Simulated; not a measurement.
# TiO2: an internal coordinate against the cell, part 3 of 4

A grid of calculations on TiO₂ (I4_1/amd, No. 141; 6 atoms in the cell), to see where the energy is lowest and how it rises around there.

DFT PBE+U, scalar-relativistic, plane waves, PAW.

## (4) Relaxing cell and atoms

The input, input.yaml:

```yaml
crystal:
  lattice:
    - [-1.9102064045, 1.9102064045, 4.878476137]
    - [1.9102064045, -1.9102064045, 4.878476137]
    - [1.9102064045, 1.9102064045, -4.878476137]
  atoms:
    - { symbol: Ti, position: [0.0, 0.0, 0.0] }
    - { symbol: Ti, position: [0.75, 0.25, 0.5] }
    - { symbol: O, position: [0.2054627606, 0.2054627606, 0.0] }
    - { symbol: O, position: [0.9554627606, 0.4554627606, 0.5] }
    - { symbol: O, position: [0.5445372394, 0.0445372394, 0.5] }
    - { symbol: O, position: [0.7945372394, 0.7945372394, 0.0] }
basis:
  ecutwfc: 520.0
kpoints:
  mp_grid: { grid: [8, 8, 8] }
hamiltonian:
  xc: pbe
  hubbard: { sites: [{ species: Ti, l: d, u_eff: 4.0 }] }
scf:
  occupations: { method: gaussian, width: 0.02 }
output:
  forces: true
  stress: true
  eigenvalues: true
  write_density: true
  write_potential: true
  elf: true
  volumetric_format: npy
relax:
  adjacent_minimum: "off"
  f_tol: 0.005
  max_steps: 80
  cell: { stress_tol: 0.05 }
```

On the command line:

```console
$ dft run input.yaml --threads 2 --pin off --max-ram 4096MiB --backend cpu --events-out ev --progress --plain --runs-dir out
```

Log:

```text
Warning: RAYON_NUM_THREADS=2 ignored (pool sized by the plan → 2); use --threads N
Ti: projections on atomic orbitals take those of the free atom [Ne] 3s2 3p6 3d2 4s2, of charge +0.00 (hamiltonian.pseudopotentials.projection_atoms); the dataset's partial waves leave at most 4.1e-7 of an orbital's norm unspanned inside its sphere
O: projections on atomic orbitals take those of the free atom [He] 2s2 2p4, of charge +0.00 (hamiltonian.pseudopotentials.projection_atoms); the dataset's partial waves leave at most 1.9e-8 of an orbital's norm unspanned inside its sphere
[... 9 set-up lines as earlier in the session ...]
Crystal: 6 atoms, lattice volume = 71.204 Å³
Basis set: ecut = 520 eV, 1923 PW (Γ), exchange–correlation on 90×90×90 points (8 copies of the dense FFT grid, shifted against one another)
Bands: 30, of which v1, the nominal top of the filled ones, is band 24 counted from 1 (23 counted from 0)
[... 2 set-up lines as earlier in the session ...]
k-points: 59 of 512
[... 8 set-up lines as earlier in the session ...]
SCF iter   1: F=—  HF=-7271.725065 eV  |F-HF|=—  |Δ(HF+E_count)|=         —  Δρ=8.94e-2  dr2=6.17e0  ethr=3.10e-3  ⟨swp⟩=5.3  Hψ=7166  notcnv=0
preconditioner: auto → Resta (q_TF=auto, 2.555 Å⁻¹)  ε∞=6.7  [insulator: Δε(μ)=3.521 eV  Ē_g=10.460 eV  σ=0.020 eV  W_gap=1.00  n_scr=22 (ndim 8)  ℏωp=24.9 eV  f_vac=0.000  D(μ)=0.00/eV (n_scr^D=0)  ε∞_Penn≈6.7]
SCF iter   2: F=—  HF=-7270.948410 eV  |F-HF|=—  |Δ(HF+E_count)|=   7.77e-1  Δρ=5.29e-2  dr2=1.40e0  ethr=3.10e-3  ⟨swp⟩=2.8  Hψ=3536  notcnv=0  defer=103
SCF iter   3: F=—  HF=-7270.839249 eV  |F-HF|=—  |Δ(HF+E_count)|=   1.09e-1  Δρ=2.39e-2  dr2=3.98e-1  ethr=2.92e-3  ⟨swp⟩=2.1  Hψ=2615  notcnv=0  defer=103
SCF iter   4: F=—  HF=-7270.867021 eV  |F-HF|=—  |Δ(HF+E_count)|=   2.78e-2  Δρ=6.45e-3  dr2=4.73e-2  ethr=8.28e-4  ⟨swp⟩=2.2  Hψ=2565  notcnv=0  defer=101
SCF iter   5: F=—  HF=-7270.872032 eV  |F-HF|=—  |Δ(HF+E_count)|=   5.01e-3  Δρ=1.92e-3  dr2=4.98e-3  ethr=9.86e-5  ⟨swp⟩=2.2  Hψ=2856  notcnv=0  defer=100
SCF iter   6: F=—  HF=-7270.876058 eV  |F-HF|=—  |Δ(HF+E_count)|=   4.03e-3  Δρ=6.86e-4  dr2=3.27e-4  ethr=1.04e-5  ⟨swp⟩=2.0  Hψ=2782  notcnv=0  defer=100
SCF iter   7: F=—  HF=-7270.876211 eV  |F-HF|=—  |Δ(HF+E_count)|=   1.53e-4  Δρ=1.11e-4  dr2=8.15e-6  ethr=6.82e-7  ⟨swp⟩=2.0  Hψ=2632  notcnv=0  defer=100
SCF iter   8: F=—  HF=-7270.876167 eV  |F-HF|=—  |Δ(HF+E_count)|=   4.44e-5  Δρ=5.31e-5  dr2=2.08e-6  ethr=1.70e-8  ⟨swp⟩=2.0  Hψ=3088  notcnv=0  defer=100
SCF iter   9: F=-7270.876167 eV  HF=-7270.876167 eV  |F-HF|=5.19e-8  |Δ(HF+E_count)|=   2.67e-7  Δρ=5.61e-6  dr2=2.54e-8  ethr=2.08e-10  ⟨swp⟩=12.9  Hψ=13057  notcnv=0
SCF 1 converged in 9 iterations: F = -7270.876167 eV  dr2 = 2.54e-8
relax step   1: F+E_penalty+E_count = -7270.87616715 eV  Δ(F+E_penalty+E_count) = +0.000e0 eV  max|allowed force component| = 7.732e-3 eV/Å  Δτ_max = 0.0000 Å  P = +0.101 GPa  Ω = 71.204 Å³  (9 SCF iters, dr2 threshold 1.00e-7 eV, accepted)
Crystal: 6 atoms, lattice volume = 71.240 Å³
[... 2 set-up lines as earlier in the session ...]
iter 1 solved again at ethr=1.41e-8 eV; its pass at ethr=3.10e-3 eV (dr2=6.79e-6 eV) is discarded
SCF iter   1: F=—  HF=-7270.876233 eV  |F-HF|=—  |Δ(HF+E_count)|=         —  Δρ=1.15e-4  dr2=5.90e-6  ethr=1.41e-8  ⟨swp⟩=3.0  Hψ=11103  notcnv=0
preconditioner: auto → Resta (q_TF=auto, 2.555 Å⁻¹)  ε∞=7.5  [insulator: Δε(μ)=2.642 eV  Ē_g=9.730 eV  σ=0.020 eV  W_gap=1.00  n_scr=22 (ndim 8)  ℏωp=24.9 eV  f_vac=0.112  D(μ)=0.00/eV (n_scr^D=0)  ε∞_Penn≈7.5]
SCF iter   2: F=—  HF=-7270.876233 eV  |F-HF|=—  |Δ(HF+E_count)|=   2.62e-7  Δρ=6.15e-5  dr2=1.54e-6  ethr=1.23e-8  ⟨swp⟩=2.0  Hψ=2555  notcnv=0
SCF iter   3: F=—  HF=-7270.876233 eV  |F-HF|=—  |Δ(HF+E_count)|=   1.31e-7  Δρ=3.09e-5  dr2=4.26e-7  ethr=3.21e-9  ⟨swp⟩=2.1  Hψ=2381  notcnv=0
SCF iter   4: F=-7270.876233 eV  HF=-7270.876233 eV  |F-HF|=1.57e-8  |Δ(HF+E_count)|=   1.61e-7  Δρ=6.67e-6  dr2=2.07e-8  ethr=5.81e-10  ⟨swp⟩=8.9  Hψ=10764  notcnv=0
SCF 2 converged in 4 iterations: F = -7270.876233 eV  dr2 = 2.07e-8
relax step   2: F+E_penalty+E_count = -7270.87623281 eV  Δ(F+E_penalty+E_count) = -6.567e-5 eV  max|allowed force component| = 6.130e-3 eV/Å  Δτ_max = 0.0007 Å  P = +0.028 GPa  Ω = 71.240 Å³  energy of the carried Pulay correction = -5.694e-6 eV  (4 SCF iters, dr2 threshold 2.79e-7 eV, accepted)
Crystal: 6 atoms, lattice volume = 71.253 Å³
iter 1 solved again at ethr=1.67e-8 eV; its pass at ethr=3.10e-3 eV (dr2=8.01e-6 eV) is discarded
SCF iter   1: F=—  HF=-7270.876286 eV  |F-HF|=—  |Δ(HF+E_count)|=         —  Δρ=2.09e-4  dr2=1.42e-5  ethr=1.67e-8  ⟨swp⟩=3.0  Hψ=10873  notcnv=0
preconditioner: auto → Resta (q_TF=auto, 2.554 Å⁻¹)  ε∞=7.5  [insulator: Δε(μ)=2.646 eV  Ē_g=9.731 eV  σ=0.020 eV  W_gap=1.00  n_scr=22 (ndim 8)  ℏωp=24.9 eV  f_vac=0.112  D(μ)=0.00/eV (n_scr^D=0)  ε∞_Penn≈7.5]
SCF iter   2: F=—  HF=-7270.876287 eV  |F-HF|=—  |Δ(HF+E_count)|=   4.57e-7  Δρ=1.13e-4  dr2=4.65e-6  ethr=1.67e-8  ⟨swp⟩=2.5  Hψ=2435  notcnv=0
SCF iter   3: F=—  HF=-7270.876288 eV  |F-HF|=—  |Δ(HF+E_count)|=   1.07e-6  Δρ=2.64e-5  dr2=3.94e-7  ethr=9.68e-9  ⟨swp⟩=2.0  Hψ=2678  notcnv=0
SCF iter   4: F=—  HF=-7270.876288 eV  |F-HF|=—  |Δ(HF+E_count)|=   2.93e-8  Δρ=1.61e-5  dr2=1.60e-7  ethr=2.05e-10  ⟨swp⟩=10.0  Hψ=12192  notcnv=0
SCF iter   5: F=-7270.876288 eV  HF=-7270.876288 eV  |F-HF|=2.82e-9  |Δ(HF+E_count)|=   3.31e-9  Δρ=5.83e-6  dr2=2.22e-8  ethr=2.05e-10  ⟨swp⟩=8.0  Hψ=9841  notcnv=0
SCF 3 converged in 5 iterations: F = -7270.876288 eV  dr2 = 2.22e-8
relax step   3: F+E_penalty+E_count = -7270.87628768 eV  Δ(F+E_penalty+E_count) = -5.486e-5 eV  max|allowed force component| = 8.752e-4 eV/Å  Δτ_max = 0.0012 Å  P = +0.028 GPa  Ω = 71.253 Å³  energy of the carried Pulay correction = -7.904e-6 eV  (5 SCF iters, dr2 threshold 9.83e-8 eV, accepted)
[... 1 set-up line as earlier in the session ...]
iter 1 solved again at ethr=6.87e-9 eV; its pass at ethr=3.10e-3 eV (dr2=3.30e-6 eV) is discarded
SCF iter   1: F=—  HF=-7270.876250 eV  |F-HF|=—  |Δ(HF+E_count)|=         —  Δρ=4.96e-5  dr2=5.06e-8  ethr=6.87e-9  ⟨swp⟩=4.0  Hψ=13137  notcnv=0
SCF iter   2: F=—  HF=-7270.876284 eV  |F-HF|=—  |Δ(HF+E_count)|=   3.41e-5  Δρ=2.51e-5  dr2=1.38e-8  ethr=1.05e-10  ⟨swp⟩=2.0  Hψ=2500  notcnv=0
SCF iter   3: F=—  HF=-7270.876295 eV  |F-HF|=—  |Δ(HF+E_count)|=   1.07e-5  Δρ=7.57e-6  dr2=4.61e-9  ethr=2.87e-11  ⟨swp⟩=2.0  Hψ=2610  notcnv=0
SCF iter   4: F=—  HF=-7270.876296 eV  |F-HF|=—  |Δ(HF+E_count)|=   9.56e-7  Δρ=1.15e-6  dr2=3.13e-10  ethr=9.59e-12  ⟨swp⟩=2.0  Hψ=2569  notcnv=0
SCF iter   5: F=-7270.876296 eV  HF=-7270.876296 eV  |F-HF|=1.81e-10  |Δ(HF+E_count)|=   1.83e-8  Δρ=1.40e-7  dr2=6.13e-12  ethr=1.00e-12  ⟨swp⟩=6.5  Hψ=7977  notcnv=0
SCF 4 converged in 5 iterations: F = -7270.876296 eV  dr2 = 6.13e-12
relax step   4: F+E_penalty+E_count = -7270.87629589 eV  Δ(F+E_penalty+E_count) = -8.218e-6 eV  max|allowed force component| = 8.875e-4 eV/Å  Δτ_max = 0.0000 Å  P = +0.029 GPa  Ω = 71.253 Å³  stress off target by 3.20e-2 GPa  SCF on the basis re-selected at this cell (its energy is not comparable with the rows above)  (5 SCF iters)
basis re-selected at this cell: Δ(F+E_penalty+E_count) = -8.218e-6 eV, ΔP = +0.000 GPa vs the last step (what re-selecting the basis moved, of the pressure what is left beyond the Pulay correction that the steps carried, after the strain that the cell walked since its last selection, with what the two solves' SCF thresholds leave and, on support functions, any second-order correction that the steps lacked; it is no measure of the basis error at this ecutwfc). This SCF's stress stands 3.20e-2 GPa from its target on what of the cell is left free (relax.cell.stress_tol is 5.00e-2 GPa) and its largest allowed force component is 8.88e-4 eV/Å (relax.f_tol is 5.00e-3 eV/Å): within both
SCF converged after 5 iterations
Free energy (F): -7270.876296 eV
Harris-Foulkes:  -7270.876296 eV  (|F-HF|=1.81e-10)
Internal energy: -7270.876296 eV  (E = F + TS)
E sigma→0 (E₀):  -7270.876296 eV
Fermi energy:    8.342571 eV
--- Per-component energies (eV) ---
  E_band       = -483.677020
  E_kinetic    = 1242.610284
  E_local      = -3641.599994  (includes V_loc(G=0)·N_el)
  E_nonlocal   = 194.067766
  E_hartree    = 1406.432834
  E_xc         = -492.214640
  E_vxc        = -623.200021  (∫ρ·V_xc dr)
  E_hubbard    = 6.411507  (on-site DFT+U / exact-exchange correction)
  E_vhub       = 4.502386  (the Hubbard potential's part of the band-sum identity)
  E_paw        = -2720.231681  (= ΣΔE_a)
  E_vpaw       = -472.926295  (= ΣTr[D̂ρ^β])
  E_aug_tail   = 0.003313  (compensation charges beyond the density's cutoff)
  E_ewald      = -3266.355683
  E_smearing   = -0.000000  (= −TS)
  E_closure    = 0.000000  (closes the sum)
  Σ components = -7270.876296   (vs F -7270.876296, Δ=0.00e0)
--- Forces (eV/Å), atoms counted from 1 ---
  atom   1  Ti     0.00000000     0.00000000    -0.00000000
  atom   2  Ti    -0.00000000     0.00000000     0.00000000
  atom   3  O      0.00000000    -0.00000000     0.00088752
  atom   4  O     -0.00000000    -0.00000000     0.00088752
  atom   5  O     -0.00000000    -0.00000000    -0.00088752
  atom   6  O      0.00000000    -0.00000000    -0.00088752
  max |Σ_I F_I| component: 2.82e-18 eV/Å
--- Stress (GPa, compression-positive) ---
        0.031959      -0.000000       0.000000
       -0.000000       0.031959      -0.000000
        0.000000      -0.000000       0.021624
  P = ⅓ Tr σ = 0.0285 GPa (0.285 kbar)
--- Band table (eV; the first three rows and the last of 59) ---
  k-point 0: bands = ["-50.4625", "-50.4159", "-26.8187", "-26.6254", "-26.6254", "-26.5709", "-26.5709", "-26.5086", "-10.5369", "-9.3848", "-9.3604", "-8.9320", "3.1952", "3.3087", "3.3087", "3.6184", "4.9651", "5.0944", "5.0944", "6.2130", "6.2556", "6.2556", "6.6504", "6.6504", "9.6654", "10.2575", "11.3226", "11.3226", "11.3723", "11.3723"]
  k-point 1: bands = ["-50.4599", "-50.4174", "-26.8161", "-26.6461", "-26.6320", "-26.5826", "-26.5713", "-26.5054", "-10.3976", "-9.3361", "-9.2905", "-8.9125", "3.0057", "3.1496", "3.1953", "3.6879", "4.8414", "5.1325", "5.1504", "5.9104", "5.9716", "6.0832", "6.2993", "6.7910", "10.1342", "10.3378", "10.6922", "11.0356", "11.0607", "11.2672"]
  k-point 2: bands = ["-50.4531", "-50.4215", "-26.8098", "-26.6921", "-26.6472", "-26.6111", "-26.5685", "-26.5059", "-10.0286", "-9.2113", "-9.1402", "-8.8758", "2.5601", "2.8667", "3.1875", "3.9344", "4.3803", "4.5879", "4.9792", "5.0363", "5.2466", "6.1069", "6.4244", "6.8809", "10.3607", "10.3799", "10.8183", "10.9543", "10.9655", "11.4180"]
  k-point 58: bands = ["-50.4395", "-50.4395", "-26.6665", "-26.6665", "-26.6436", "-26.6436", "-26.5535", "-26.5535", "-9.9821", "-9.9821", "-9.1543", "-9.1543", "3.3516", "3.3516", "3.4137", "3.4137", "5.1715", "5.1715", "5.6334", "5.6334", "5.7956", "5.7956", "6.9368", "6.9368", "9.9530", "9.9530", "11.1455", "11.1455", "11.5350", "11.5350"]
Occupation matrices written to <dir>
--- Relaxed structure (3 steps of the walk, 3 accepted, 1 SCFs on fresh bases) ---
  F+E_penalty+E_count = -7270.87629589 eV   max|allowed force component| = 8.875e-4 eV/Å   (the final SCF, on the basis selected at the relaxed cell)
  cell:  # Å, volume = 71.2534 Å³
    - [-1.908850771530394, 1.908850771530394, 4.8887928505402884]
    - [1.908850771530394, -1.908850771530394, 4.8887928505402884]
    - [1.908850771530394, 1.908850771530394, -4.8887928505402884]
  atoms:
    - { symbol: Ti, position: [-4.266603936884242e-37, 1.3128012113489964e-37, -2.953802725535246e-37] }
    - { symbol: Ti, position: [0.7499999999999999, 0.25000000000000006, 0.49999999999999994] }
    - { symbol: O, position: [0.20526824358025894, 0.20526824358025894, -1.3990565474477744e-37] }
    - { symbol: O, position: [0.9552682435802587, 0.4552682435802589, 0.49999999999999994] }
    - { symbol: O, position: [0.5447317564197409, 0.04473175641974104, 0.49999999999999994] }
    - { symbol: O, position: [0.7947317564197409, 0.7947317564197409, -2.2323535949500733e-35] }
```

Wall time 78 s (2 threads of Intel Xeon at 2.50GHz (Skylake/Cascade Lake), shared host); peak memory 0.67 GiB.

Relaxation path:

| step | E - E(step 1) (eV/cell) | largest force component (eV/Å) | pressure (GPa) | volume (Å³) |
| --- | --- | --- | --- | --- |
| 1 | 0.0000 | 0.0077 | 0.10 | 71.20 |
| 2 | -0.0001 | 0.0061 | 0.03 | 71.24 |
| 3 | -0.0001 | 0.0009 | 0.03 | 71.25 |
| 4 | -0.0001 | 0.0009 | 0.03 | 71.25 |

Step 1 is the start. Step 4 repeats the geometry before it on a plane-wave basis chosen anew for that cell, so its energy need not be comparable with the rows above.

Lengths and angles in the start's conventional setting:

|  | before | after | change |
| --- | --- | --- | --- |
| a (Å) | 3.820 | 3.818 | -0.1 % |
| b (Å) | 3.820 | 3.818 | -0.1 % |
| c (Å) | 9.757 | 9.778 | +0.2 % |
| volume (Å³/atom) | 11.87 | 11.88 | +0.1 % |
| shortest distance (Å) | 1.959 | 1.958 | 0.0 % |
| space group (0.01 Å) | I4_1/amd | I4_1/amd | same |

The run keeps the 16 symmetry operations of the start, so it could not have lowered the symmetry.

Axes a, b and c in the maps are those of this run's conventional cell (a, b, c = 3.818, 3.818, 9.778 Å).

Density in a lattice plane of the grid's cell (edges 3.82 and 9.78 Å, at 0.000 of the third edge), which holds Ti and O.

Values in e/Å³, 12 rows by 6 columns:
```
1.20 0.34 1.12 4.85 1.12 0.34
4.78 1.12 0.36 1.30 0.36 1.12
3.94 1.06 3.04 9.88 3.04 1.06
0.10 0.09 0.30 1.30 0.30 0.09
0.02 0.08 1.06 4.85 1.06 0.08
0.02 0.07 0.84 3.89 0.84 0.07
0.02 0.02 0.06 0.10 0.06 0.02
0.10 0.06 0.02 0.02 0.02 0.06
3.94 0.86 0.07 0.02 0.07 0.86
4.78 1.05 0.08 0.02 0.08 1.05
1.20 0.28 0.09 0.10 0.09 0.28
9.95 3.17 1.05 3.89 1.05 3.17
```
Columns run along the first of these edges and rows up along the second, over one cell in 6 and 12 even steps from the bottom left corner. Atoms in the plane (fractional): Ti at (0.00, 0.00), Ti at (0.50, 0.75), O at (0.00, 0.21), O at (0.50, 0.96), O at (0.50, 0.54), O at (0.00, 0.79).

ELF in the same plane.

Ten even steps from '0' (0.00) to '9' (0.83):
```
7618838816
2105999501
9951232159
2881777188
8954606459
8712777217
1001232100
0038999830
0059838950
0038999830
0004787400
0000010000
1100000001
8740000047
8983000389
2895000598
9983000389
2210010012
7721787127
0655999556
```
Columns run along the first of these edges and rows up along the second, over one cell in 10 and 20 even steps from the bottom left corner. Atoms in the plane (fractional): Ti at (0.00, 0.00), Ti at (0.50, 0.75), O at (0.00, 0.21), O at (0.50, 0.96), O at (0.50, 0.54), O at (0.00, 0.79).

Both are smooth fields of the valence electrons: close to the nuclei they are not physical.

Outside the cores ELF peaks at 0.84 in the shell around O, 0.6 Å from O.

## (5) Reference run

The input, input.yaml:

```yaml
crystal:
  lattice:
    - [-1.9088507715, 1.9088507715, 4.8887928505]
    - [1.9088507715, -1.9088507715, 4.8887928505]
    - [1.9088507715, 1.9088507715, -4.8887928505]
  atoms:
    - { symbol: Ti, position: [0.0, 0.0, 0.0] }
    - { symbol: Ti, position: [0.75, 0.25, 0.5] }
    - { symbol: O, position: [0.2052682436, 0.2052682436, 0.0] }
    - { symbol: O, position: [0.9552682436, 0.4552682436, 0.5] }
    - { symbol: O, position: [0.5447317564, 0.0447317564, 0.5] }
    - { symbol: O, position: [0.7947317564, 0.7947317564, 0.0] }
basis:
  ecutwfc: 520.0
kpoints:
  mp_grid: { grid: [8, 8, 8] }
hamiltonian:
  xc: pbe
  hubbard: { sites: [{ species: Ti, l: d, u_eff: 4.0 }] }
scf:
  occupations: { method: gaussian, width: 0.05 }
output:
  forces: true
  stress: true
  eigenvalues: true
```

On the command line:

```console
$ dft run input.yaml --threads 2 --pin off --max-ram 4096MiB --backend cpu --events-out ev --progress --plain --runs-dir out
```

Log (excerpt; [...] marks lines left out):

```text
[...]
SCF converged after 9 iterations
Free energy (F): -7270.876296 eV
[...]
E sigma→0 (E₀):  -7270.876296 eV
Fermi energy:    8.343161 eV
[...]
--- Forces (eV/Å), atoms counted from 1 ---
  atom   1  Ti     0.00000000     0.00000000    -0.00000000
  atom   2  Ti    -0.00000000    -0.00000000     0.00000000
  atom   3  O      0.00000000     0.00000000     0.00087040
  atom   4  O     -0.00000000    -0.00000000     0.00087040
  atom   5  O     -0.00000000    -0.00000000    -0.00087040
  atom   6  O      0.00000000    -0.00000000    -0.00087040
[...]
--- Stress (GPa, compression-positive) ---
        0.032199      -0.000000       0.000000
       -0.000000       0.032199      -0.000000
        0.000000      -0.000000       0.021550
  P = ⅓ Tr σ = 0.0286 GPa (0.286 kbar)
--- Band table (eV; the first three rows and the last of 59) ---
[...]
Occupation matrices written to <dir>
```

Run time: 21 s. Hardware: 2 threads of Intel Xeon at 2.50GHz (Skylake/Cascade Lake), shared host; peak memory 0.58 GiB.

## (6) The grid

Atoms count from 1 in the order of the input.

The energy is mapped over a free internal coordinate and the cell.

- shift of O3 along [0 0 1], its symmetry partners moved as symmetry demands (measured in the relaxed cell): 7 values from −0.15 to 0.15 Å
- c/a of the conventional cell at fixed volume: 7 values from 2.049 to 3.073

Nothing else is relaxed (all other coordinates fixed). Energies count from the relaxed crystal. Points are written as (first, second).

Of the runs on the grid, 8 are shown in the steps below; the others differ only in the two coordinates.

## (7) The run at (−0.15 Å, 2.049)

The input, input.yaml:

```yaml
crystal:
  lattice:
    - [-2.0562453961, 2.0562453961, 4.2130411922]
    - [2.0562453961, -2.0562453961, 4.2130411922]
    - [2.0562453961, 2.0562453961, -4.2130411922]
  atoms:
    - { symbol: Ti, position: [0.0, 0.0, 0.0] }
    - { symbol: Ti, position: [0.75, 0.25, 0.5] }
    - { symbol: O, position: [0.1899270331, 0.1899270331, 0.0] }
    - { symbol: O, position: [0.9399270331, 0.4399270331, 0.5] }
    - { symbol: O, position: [0.5600729669, 0.0600729669, 0.5] }
    - { symbol: O, position: [0.8100729669, 0.8100729669, 0.0] }
basis:
  ecutwfc: 520.0
kpoints:
  mp_grid: { grid: [8, 8, 8] }
hamiltonian:
  xc: pbe
  hubbard: { sites: [{ species: Ti, l: d, u_eff: 4.0 }] }
scf:
  occupations: { method: gaussian, width: 0.05 }
output:
  forces: true
  stress: true
  eigenvalues: true
  write_density: true
  write_potential: true
  elf: true
  volumetric_format: npy
```

On the command line:

```console
$ dft run input.yaml --threads 2 --pin off --max-ram 4096MiB --backend cpu --events-out ev --progress --plain --runs-dir out
```

Log (excerpt; [...] marks lines left out):

```text
Warning: RAYON_NUM_THREADS=2 ignored (pool sized by the plan → 2); use --threads N
Ti: projections on atomic orbitals take those of the free atom [Ne] 3s2 3p6 3d2 4s2, of charge +0.00 (hamiltonian.pseudopotentials.projection_atoms); the dataset's partial waves leave at most 4.1e-7 of an orbital's norm unspanned inside its sphere
[...]
  atom   3  O      0.00000000    -0.00000000    12.84372400
  atom   4  O     -0.00000000    -0.00000000    12.84372400
  atom   5  O      0.00000000    -0.00000000   -12.84372400
  atom   6  O     -0.00000000    -0.00000000   -12.84372400
[...]
--- Stress (GPa, compression-positive) ---
       -0.029620       0.000000       0.000000
        0.000000      -0.029620       0.000000
        0.000000       0.000000     174.523709
  P = ⅓ Tr σ = 58.1548 GPa (581.548 kbar)
--- Band table (eV; the first three rows and the last of 59) ---
[...]
Occupation matrices written to <dir>
```

Run time: 25 s. Hardware: 2 threads of Intel Xeon at 2.50GHz (Skylake/Cascade Lake), shared host; peak memory 0.59 GiB.

The maps below are laid out on this run's own conventional cell (a, b, c = 4.112, 4.112, 8.426 Å).

Density in a lattice plane of the grid's cell (edges 4.11 and 8.43 Å, at 0.000 of the third edge), which holds Ti and O.

Ten even steps from '0' (0.01 e/Å³) to '9' (10.07 e/Å³):
```
641014741014
210013531001
531001210013
741014641014
310027972001
000014641000
000001210000
000013531000
000014741000
000001210000
000000000000
000000000000
000000000000
000000000000
310000000001
741000000014
530000000003
210000000001
641000000014
972001210027
```
Columns run along the first of these edges and rows up along the second, over one cell in 12 and 20 even steps from the bottom left corner. Atoms in the plane (fractional): Ti at (0.00, 0.00), Ti at (0.50, 0.75), O at (0.00, 0.19), O at (0.50, 0.94), O at (0.50, 0.56), O at (0.00, 0.81).

ELF in the same plane.

Ten even steps from ' ' (0.00) to '@' (0.85):
```
++**--::@@##--##@@::--**
==--....##@@##@@##....--
##@@##..::==++==::..##@@
--##@@::--**++**--::@@##
@@@@%%..**++  ++**..%%@@
%%##--  ==**++**==  --##
::..  ..--==++==--..  ..
    ..**@@@@##@@@@**..  
    ::##@@##--##@@##::  
    ..++%%@@@@@@%%++..  
      ..++%%%%%%++..    
          ::::::        
::::                  ::
%%##++..          ..++##
@@@@%%++..      ..++%%@@
--##@@**::      ::**@@##
##@@@@**..      ..**@@@@
====--..  ..::..  ..--==
++**==  --##%%##--  ==**
  ==**..%%@@@@@@%%..**==
```
Columns run along the first of these edges and rows up along the second, over one cell in 12 and 20 even steps from the bottom left corner. Atoms in the plane (fractional): Ti at (0.00, 0.00), Ti at (0.50, 0.75), O at (0.00, 0.19), O at (0.50, 0.94), O at (0.50, 0.56), O at (0.00, 0.81).

Both are smooth fields of the valence electrons: close to the nuclei they are not physical.

Outside the cores ELF peaks at 0.85 beside O, off the lines to its neighbours, 0.6 Å from O.

Energy on the map's scale: 1137 meV/atom.

(Continued in part 4 of 4.)
